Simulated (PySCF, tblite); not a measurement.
# CO₂: changes of charge

Aim: compute the changes of charge of CO₂ (`O=C=O`).

Programs: tblite 0.8.0 and PySCF 2.14.0, with routines of our own; each step states its level. All values are computed. Atoms count from 0.

**Measured values to compare with.**

High-resolution infrared absorption of the gas in a long-path cell gives band centres for ¹²C¹⁶O₂ of 1932.477 ± 0.004 cm⁻¹ (3ν₂) and 2076.890 ± 0.003 cm⁻¹ (ν₁+ν₂), two levels mixed by Fermi resonance [2]. The second lies a few hundredths of a cm⁻¹ above the position calculated in the same paper from earlier constants [2], more than its quoted error but immaterial for electronic structure. In ¹³C¹⁶O₂ the ν₁+ν₂ band is at 2037.093 ± 0.006 cm⁻¹ [2]. Hot bands of ¹²C¹⁶O₂, which are differences between excited levels, lie at 2093.356 ± 0.004 and 2129.769 ± 0.005 cm⁻¹ [2].

Rotational constants of the excited ¹²C¹⁶O₂ levels, for the c and d components of the l-doublets, are 0.390723 and 0.391677 cm⁻¹ (3ν₂) and 0.390377 and 0.391311 cm⁻¹ (ν₁+ν₂) [2]. The c component of ν₁+ν₂ in ¹³C¹⁶O₂ has 0.39004 cm⁻¹ [2], almost unchanged because carbon sits at the centre of mass. None of these is an equilibrium constant.

Coherent Raman spectra taken in a laminar methane/air diffusion flame show the ν₁/2ν₂ Fermi dyad at 1285 and 1388 cm⁻¹, with hot-band peaks at 1265 and 1409 cm⁻¹ [13]. Neither main peak is a pure symmetric stretch; the harmonic frequency falls between them.

Reference works give a C=O length of 1.162 Å from spectroscopy [9], an average dipole polarizability of 2.911 × 10⁻²⁴ cm³ [11] and a proton affinity of 540.5 kJ/mol [12]. For the gas they give a formation enthalpy of −94.1 kcal/mol at 298 K [4], a standard entropy of 213.6 J/(mol K) [14] and a room-temperature Cv of 6.86 cal/(mol K) [5].

Oxygen K-edge energies come from photoion yield, calibrated on X-ray emission of helium-like nitrogen, and carry ±0.04 eV. The main resonance is a barely resolved blend, fitted with O 1s→π* at 535.334 eV and a component tentatively assigned to 3sσ at 535.582 eV [3]. Rydberg peaks follow at 538.487 eV (3pπu) and 539.595 eV (3dπg) [8]. Between them, 538.720 eV is a blend of 3pσu and 3pπu, while 538.908 and 539.197 eV are both assigned to 4sσg with 3pσu [3], so these three test single transitions less sharply.

Complexation energies converted from infrared enthalpies in liquid argon are −19.8 ± 0.8 kJ/mol with trimethylamine, averaged over ¹²CO₂ and ¹³CO₂ [10], and −16.6 ± 0.8 kJ/mol with dimethyl ether, quoted from earlier work [10].

Two-photon photoelectron spectra from an X-ray laser put the double core-hole ionisation potentials at 1173.2 ± 1.6 eV (both holes in one O 1s shell) and 848.6 ± 1.6 eV (one each in O 1s and C 1s) [6]. Electron coincidence measurements place the former 3.75 ± 0.4 eV below its counterpart in CO [7].

The most doubtful value is the change of ¹³C shielding caused by helium at room temperature, 2.47 ± 0.21 ppm mL/mol after subtraction of an estimated bulk susceptibility term [1]. It stands well above the calculation in the same paper [1], by more than the errors given for the two.

Sources

[1] "Weak intermolecular interactions in gas-phase NMR" (2011, arXiv:1107.5261)
[2] "Absorption Bands of Carbon Dioxide From 5.3 to 4.6 Microns" (1963, doi:10.6028/jres.067A.020)
[3] "A new benchmark of soft X-ray transition energies of Ne, CO2, and SF6: paving a pathway towards ppm accuracy" (2022, doi:10.1140/epjd/s10053-022-00355-0)
[4] a printed reference work, on thermochemistry and bonding of p-block element oxides
[5] a printed reference work, on kinetic theory and specific heats of gases
[6] "Experimental Verification of the Chemical Sensitivity of Two-Site Double Core-Hole States Formed by an X-ray FEL" (2012, arXiv:1205.0423)
[7] "Specific chemical bond relaxation unravelled by analysis of shake-up satellites in the oxygen single site double core hole spectrum of CO$_2$" (2021, arXiv:2105.13918)
[8] "A new benchmark of soft X-ray transition energies of Ne, CO$_2$, and SF$_6$: paving a pathway towards ppm accuracy" (2022, arXiv:2203.03725)
[9] a printed reference work, on spectroscopic constants of small gas molecules
[10] "A Combined Experimental/Quantum-Chemical Study of Tetrel, Pnictogen, and Chalcogen Bonds of Linear Triatomic Molecules" (2021, doi:10.3390/molecules26226767)
[11] a printed reference work, on average electric dipole polarizabilities of molecules
[12] a printed reference work, on gas-phase proton affinities of small molecules
[13] "The ro-vibrational $\nu_2$ mode spectrum of methane investigated by ultrabroadband coherent Raman spectroscopy" (2023, arXiv:2307.12740)
[14] a printed reference work, on thermochemical and physical properties of inorganic compounds

The values used for the comparison:

A printed reference work, monograph reports, for the gas of CO2: ionisation energy 13.8 eV (vertical).

How close the calculation comes is told below.

## (1) The system as given

3 atoms, charge 0, multiplicity 1; geometry from: start built from the parent or by distance geometry.

## (2) Relaxing the molecule with GFN2-xTB

Job settings and geometry (Å):

```
{"job": {"kind": "relax", "xc": "GFN2-xTB", "basis": "xTB"}, "charge": 0, "multiplicity": 1}
O     -1.233600     0.164200    -0.005300
C     -0.008300     0.112700    -0.023000
O      1.264900     0.028500     0.003200
```

Started as:

```
> OMP_NUM_THREADS=1 python redox_run.py task.json out
```

This one command runs all jobs of the session in turn.

Output:

```text
step      E/eV     max force
  0    -279.38740   10.001
  1    -280.37934    6.484
  2    -280.01268   15.257
  3    -280.40733    3.535
  4    -280.47841    3.049
  5    -280.50669    0.216
  6    -280.50711    0.063
  7    -280.50720    0.040
  8    -280.50727    0.026
  9    -280.50727    0.007
```

Relaxation path: (the energy doesn't fall at every step)

```csv
step,energy from step 0 (eV),largest force (eV/Å)
0,0.0000,10.0009
1,-0.9919,6.4837
2,-0.6253,15.2571
3,-1.0199,3.5345
4,-1.0910,3.0488
5,-1.1193,0.2158
6,-1.1197,0.0628
7,-1.1198,0.0397
8,-1.1199,0.0262
9,-1.1199,0.0070
```

Distances of close pairs at the start and the end, largest changes first:

```csv
bond,before (Å),after (Å),change (Å)
C1–O2,1.276,1.144,-0.133
O0–C1,1.227,1.144,-0.083
```

The next job starts from the end point, and lists it.

## (3) Vibrational analysis with GFN2-xTB

Job settings and geometry (Å):

```
{"job": {"kind": "ir", "xc": "GFN2-xTB", "basis": "xTB"}, "charge": 0, "multiplicity": 1}
O     -1.134265     0.163741    -0.012148
C      0.007662     0.101776    -0.008368
O      1.149565     0.039813    -0.004591
```

Output:

```text
mode    cm-1     km/mol
  1     600.6     68.74
  2     600.6     68.74
  3    1425.3      0.00
  4    2594.8   1047.41
ZPE 31.230  H(298)-E 40.762  G(298)-E -23.141 kJ/mol  S 214.33 J/(mol K)
```

The strongest bands and the atoms that carry them (share of the mass-weighted mode):

```csv
cm⁻¹,km/mol,atoms
601,68.7,"C1 73 %, O2 14 %, O0 14 %"
601,68.7,"C1 73 %, O2 14 %, O0 14 %"
2595,1047.4,"C1 73 %, O2 14 %, O0 14 %"
```

## (4) Relaxing the molecule at PBE0-D3(BJ)/ma-def2-SVP

Job settings and geometry (Å):

```
{"job": {"xc": "PBE0", "basis": "ma-def2-SVP", "d3": "d3bj", "grid": 1, "kind": "geom"}, "charge": 0, "multiplicity": 1}
O     -1.134265     0.163741    -0.012148
C      0.007662     0.101776    -0.008368
O      1.149565     0.039813    -0.004591
```

Output:

```text
step   0  E = -188.25134739  max force = 0.036913
step   1  E = -188.25240354  max force = 0.001205
step   2  E = -188.25240471  max force = 0.000060
optimisation converged
```

Run time: 1.6 s. Hardware: 1 thread of Arm Neoverse V1, shared host.

Step by step:

```csv
step,energy from step 0 (eV),largest force component (eV/Å)
0,0.0000,1.8981
1,-0.0287,0.0620
2,-0.0288,0.0031
```

Close pairs (by a distance rule), those that changed most:

```csv
bond,before (Å),after (Å),change (Å)
C1–O2,1.144,1.159,+0.015
O0–C1,1.144,1.159,+0.015
```

The final coordinates are the input of the step that follows.

```csv
at the end point,value
point group (found at 0.08 Å tolerance),Dinfh
"rotational constants (GHz, main isotopes)","11.761, 11.761"
dipole moment (D),0.00
```

## (5) Harmonic vibrations (CO2): PBE0-D3(BJ)/ma-def2-SVP

Job settings and geometry (Å):

```
{"job": {"xc": "PBE0", "basis": "ma-def2-SVP", "d3": "d3bj", "grid": 2, "kind": "hessian"}, "charge": 0, "multiplicity": 1}
O     -1.149851     0.163711    -0.012205
C      0.007494     0.102011    -0.008349
O      1.164849     0.040311    -0.004493
```

Output:

```text
coarse grid: 3264 points
cycle   1  E = -188.0948481445  dE =  6.226e-01  |g| = 7.941e-01  |ddm| = 2.358e+00
cycle   2  E = -187.8796723900  dE =  2.152e-01  |g| = 1.366e+00  |ddm| = 1.507e+00
cycle   3  E = -188.2132751404  dE = -3.336e-01  |g| = 1.576e-02  |ddm| = 9.418e-01
cycle   4  E = -188.2133169912  dE = -4.185e-05  |g| = 4.718e-03  |ddm| = 2.415e-02
cycle   5  E = -188.2133213003  dE = -4.309e-06  |g| = 1.314e-03  |ddm| = 5.565e-03
final grid: 33624 points
cycle   6  E = -188.2523916730  dE =  6.934e-06  |g| = 1.156e-02  |ddm| = 1.832e-02
cycle   7  E = -188.2523520479  dE =  3.963e-05  |g| = 1.897e-02  |ddm| = 1.855e-02
cycle   8  E = -188.2524149055  dE = -6.286e-05  |g| = 5.651e-04  |ddm| = 1.204e-02
cycle   9  E = -188.2524149738  dE = -6.834e-08  |g| = 1.188e-04  |ddm| = 5.602e-04
cycle  10  E = -188.2524149759  dE = -2.057e-09  |g| = 5.888e-05  |ddm| = 1.117e-04
cycle  11  E = -188.2524149766  dE = -6.712e-10  |g| = 1.599e-06  |ddm| = 3.968e-05
cycle  12  E = -188.2524149766  dE = -3.695e-13  |g| = 9.217e-08  |ddm| = 2.074e-06
converged SCF energy = -188.2524149766

mode    cm-1
  1     680.3
  2     680.3
  3    1411.5
  4    2502.4
ZPE 31.549  H(298)-E 40.878  G(298)-E -22.796 kJ/mol  S 213.57 J/(mol K)
```

It took 6.3 s on 1 thread of Arm Neoverse V1, shared host; peak memory 0.6 GiB.

Zero-point energy 31.55 kJ/mol (xTB gave 31.23).

## (6) Single point (CO2): wB97X-D3(BJ)/ma-def2-TZVP

Geometry: PBE0-D3(BJ)/ma-def2-SVP.

Job settings and geometry (Å):

```
{"job": {"kind": "sp", "xc": "wB97X", "basis": "ma-def2-TZVP", "d3": "d3bj", "grid": 2}, "charge": 0, "multiplicity": 1}
O     -1.149851     0.163711    -0.012205
C      0.007494     0.102011    -0.008349
O      1.164849     0.040311    -0.004493
```

Output:

```text
coarse grid: 3264 points
cycle   1  E = -188.5483007569  dE =  6.303e-01  |g| = 8.808e-01  |ddm| = 1.564e+00
cycle   2  E = -188.5003526813  dE =  4.795e-02  |g| = 1.111e+00  |ddm| = 9.332e-01
cycle   3  E = -188.6946823055  dE = -1.943e-01  |g| = 3.796e-02  |ddm| = 4.706e-01
cycle   4  E = -188.6949410136  dE = -2.587e-04  |g| = 1.144e-02  |ddm| = 2.932e-02
cycle   5  E = -188.6949728821  dE = -3.187e-05  |g| = 2.437e-03  |ddm| = 7.149e-03
cycle   6  E = -188.6949747899  dE = -1.908e-06  |g| = 4.193e-04  |ddm| = 2.316e-03
final grid: 33624 points
cycle   7  E = -188.6990533884  dE = -1.722e-05  |g| = 5.502e-03  |ddm| = 2.710e-02
cycle   8  E = -188.6990521651  dE =  1.223e-06  |g| = 6.139e-03  |ddm| = 3.932e-03
cycle   9  E = -188.6990577407  dE = -5.576e-06  |g| = 2.829e-04  |ddm| = 2.515e-03
cycle  10  E = -188.6990577565  dE = -1.578e-08  |g| = 7.714e-05  |ddm| = 1.831e-04
cycle  11  E = -188.6990577576  dE = -1.165e-09  |g| = 1.424e-05  |ddm| = 6.378e-05
converged SCF energy = -188.6990577576
```

Run time: 1 s. Hardware: 1 thread of Arm Neoverse V1, shared host.

## (7) Single point (CO2+ (doublet)): wB97X-D3(BJ)/ma-def2-TZVP

Geometry: PBE0-D3(BJ)/ma-def2-SVP, that of another charge or spin state.

Job settings and geometry (Å):

```
{"job": {"kind": "sp", "xc": "wB97X", "basis": "ma-def2-TZVP", "d3": "d3bj", "grid": 2}, "charge": 1, "multiplicity": 2}
O     -1.149851     0.163711    -0.012205
C      0.007494     0.102011    -0.008349
O      1.164849     0.040311    -0.004493
```

Output:

```text
final grid: 33624 points
cycle   1  E = -188.1639523853  dE = -3.306e-02  |g| = 2.825e-01  |ddm| = 2.965e-01
cycle   2  E = -188.1627174228  dE =  1.235e-03  |g| = 2.850e-01  |ddm| = 2.263e-01
cycle   3  E = -188.1875553689  dE = -2.484e-02  |g| = 2.629e-02  |ddm| = 1.222e-01
cycle   4  E = -188.1879826320  dE = -4.273e-04  |g| = 8.736e-03  |ddm| = 1.745e-02
cycle   5  E = -188.1881410646  dE = -1.584e-04  |g| = 1.779e-03  |ddm| = 1.479e-02
cycle   6  E = -188.1881476448  dE = -6.580e-06  |g| = 3.859e-04  |ddm| = 3.443e-03
cycle   7  E = -188.1881478880  dE = -2.431e-07  |g| = 1.188e-04  |ddm| = 6.060e-04
cycle   8  E = -188.1881479152  dE = -2.719e-08  |g| = 3.235e-05  |ddm| = 2.042e-04
cycle   9  E = -188.1881479163  dE = -1.108e-09  |g| = 3.280e-05  |ddm| = 4.699e-05
converged SCF energy = -188.1881479163
```

Wall time 1.9 s (1 thread of Arm Neoverse V1, shared host).

## (8) Geometry optimisation with GFN2-xTB

This step treats CO₂+ (doublet), labelled `O=C=[O+]` (the label fixes atoms and charge, not where charge and spin sit).

Job settings and geometry (Å):

```
{"job": {"kind": "relax", "xc": "GFN2-xTB", "basis": "xTB"}, "charge": 1, "multiplicity": 2}
O     -1.133600     0.157600    -0.017500
C     -0.003200     0.110700    -0.031400
O      1.182300     0.032700    -0.001300
```

Output:

```text
step      E/eV     max force
  0    -260.96449    3.613
  1    -260.85865    6.937
  2    -261.02325    0.554
  3    -261.02529    0.268
  4    -261.02605    0.133
  5    -261.02646    0.118
  6    -261.02671    0.038
  7    -261.02672    0.007
```

Along the way: (the energy doesn't fall at every step)

```csv
step,energy from step 0 (eV),largest force (eV/Å)
0,0.0000,3.6133
1,0.1058,6.9365
2,-0.0588,0.5539
3,-0.0608,0.2676
4,-0.0616,0.1333
5,-0.0620,0.1184
6,-0.0622,0.0381
7,-0.0622,0.0070
```

Close pairs (by a distance rule), those that changed most:

```csv
bond,before (Å),after (Å),change (Å)
C1–O2,1.188,1.151,-0.037
O0–C1,1.131,1.151,+0.020
```

The next job starts from the end point, and lists it.

## (9) Infrared spectrum with GFN2-xTB

Job settings and geometry (Å):

```
{"job": {"kind": "ir", "xc": "GFN2-xTB", "basis": "xTB"}, "charge": 1, "multiplicity": 2}
O     -1.134623     0.162182    -0.024531
C      0.015181     0.100307    -0.016702
O      1.164896     0.038468    -0.008922
```

Output:

```text
mode    cm-1     km/mol
  1     544.7     43.89
  2     544.7     43.94
  3    1386.5      0.00
  4    2059.7     62.35
ZPE 27.129  H(298)-E 36.841  G(298)-E -30.803 kJ/mol  S 226.88 J/(mol K)
```

Which atoms move in the most intense modes:

```csv
cm⁻¹,km/mol,atoms
545,43.9,"C1 73 %, O2 14 %, O0 14 %"
545,43.9,"C1 73 %, O2 14 %, O0 14 %"
2060,62.4,"C1 73 %, O2 14 %, O0 14 %"
```

## (10) Relaxing the molecule at PBE0-D3(BJ)/ma-def2-SVP

This step treats CO2+ (doublet), labelled `O=C=[O+]` (the label fixes atoms and charge, not where charge and spin sit).

Job settings and geometry (Å):

```
{"job": {"xc": "PBE0", "basis": "ma-def2-SVP", "d3": "d3bj", "grid": 1, "kind": "geom"}, "charge": 1, "multiplicity": 2}
O     -1.134623     0.162182    -0.024531
C      0.015181     0.100307    -0.016702
O      1.164896     0.038468    -0.008922
```

Output:

```text
step   0  E = -187.74064167  max force = 0.040797
step   1  E = -187.74203059  max force = 0.000409
step   2  E = -187.74203071  max force = 0.000025
optimisation converged
```

Wall time 2.1 s (1 thread of Arm Neoverse V1, shared host).

Relaxation path:

```csv
step,energy from step 0 (eV),largest force component (eV/Å)
0,0.0000,2.0979
1,-0.0378,0.0210
2,-0.0378,0.0013
```

Distances of close pairs at the start and the end, largest changes first:

```csv
bond,before (Å),after (Å),change (Å)
C1–O2,1.151,1.170,+0.018
O0–C1,1.151,1.170,+0.018
```

The next job starts from the end point, and lists it.

```csv
at the end point,value
point group (found at 0.08 Å tolerance),Dinfh
"rotational constants (GHz, main isotopes)","11.544, 11.544"
⟨S²⟩,0.788
```

## (11) Harmonic vibrations (CO₂+ (doublet), O=C=[O+]): PBE0-D3(BJ)/ma-def2-SVP

Job settings and geometry (Å):

```
{"job": {"xc": "PBE0", "basis": "ma-def2-SVP", "d3": "d3bj", "grid": 2, "kind": "hessian"}, "charge": 1, "multiplicity": 2}
O     -1.152982     0.163015    -0.024646
C      0.015151     0.100313    -0.016765
O      1.183263     0.037618    -0.008886
```

Output:

```text
coarse grid: 3264 points
cycle   1  E = -187.6049578269  dE =  1.070e+00  |g| = 4.301e-01  |ddm| = 1.680e+00
cycle   2  E = -187.5349188524  dE =  7.004e-02  |g| = 6.631e-01  |ddm| = 8.602e-01
cycle   3  E = -187.6995090301  dE = -1.646e-01  |g| = 8.312e-02  |ddm| = 5.123e-01
cycle   4  E = -187.7023410601  dE = -2.832e-03  |g| = 1.502e-02  |ddm| = 6.668e-02
cycle   5  E = -187.7026840117  dE = -3.430e-04  |g| = 4.419e-03  |ddm| = 2.604e-02
cycle   6  E = -187.7027284890  dE = -4.448e-05  |g| = 1.492e-03  |ddm| = 1.269e-02
cycle   7  E = -187.7027280782  dE =  4.108e-07  |g| = 2.140e-03  |ddm| = 2.436e-03
final grid: 33624 points
cycle   8  E = -187.7420119672  dE =  1.269e-05  |g| = 8.526e-03  |ddm| = 1.276e-02
cycle   9  E = -187.7419052832  dE =  1.067e-04  |g| = 1.839e-02  |ddm| = 1.688e-02
cycle  10  E = -187.7420368302  dE = -1.315e-04  |g| = 2.926e-03  |ddm| = 1.235e-02
cycle  11  E = -187.7420402077  dE = -3.377e-06  |g| = 2.011e-04  |ddm| = 1.910e-03
cycle  12  E = -187.7420402434  dE = -3.572e-08  |g| = 8.549e-05  |ddm| = 2.583e-04
cycle  13  E = -187.7420402567  dE = -1.337e-08  |g| = 9.247e-06  |ddm| = 2.214e-04
cycle  14  E = -187.7420402569  dE = -1.715e-10  |g| = 7.724e-07  |ddm| = 2.702e-05
cycle  15  E = -187.7420402569  dE = -5.684e-13  |g| = 2.973e-07  |ddm| = 1.742e-06
converged SCF energy = -187.7420402569

mode    cm-1
  1     481.6
  2     581.1
  3    1349.4
  4    1489.4
ZPE 23.336  H(298)-E 33.123  G(298)-E -34.716 kJ/mol  S 227.53 J/(mol K)
```

It took 13 s on 1 thread of Arm Neoverse V1, shared host; peak memory 0.63 GiB.

Zero-point energy 23.34 kJ/mol (xTB gave 27.13).

(Part 1 of 4 ends here.)
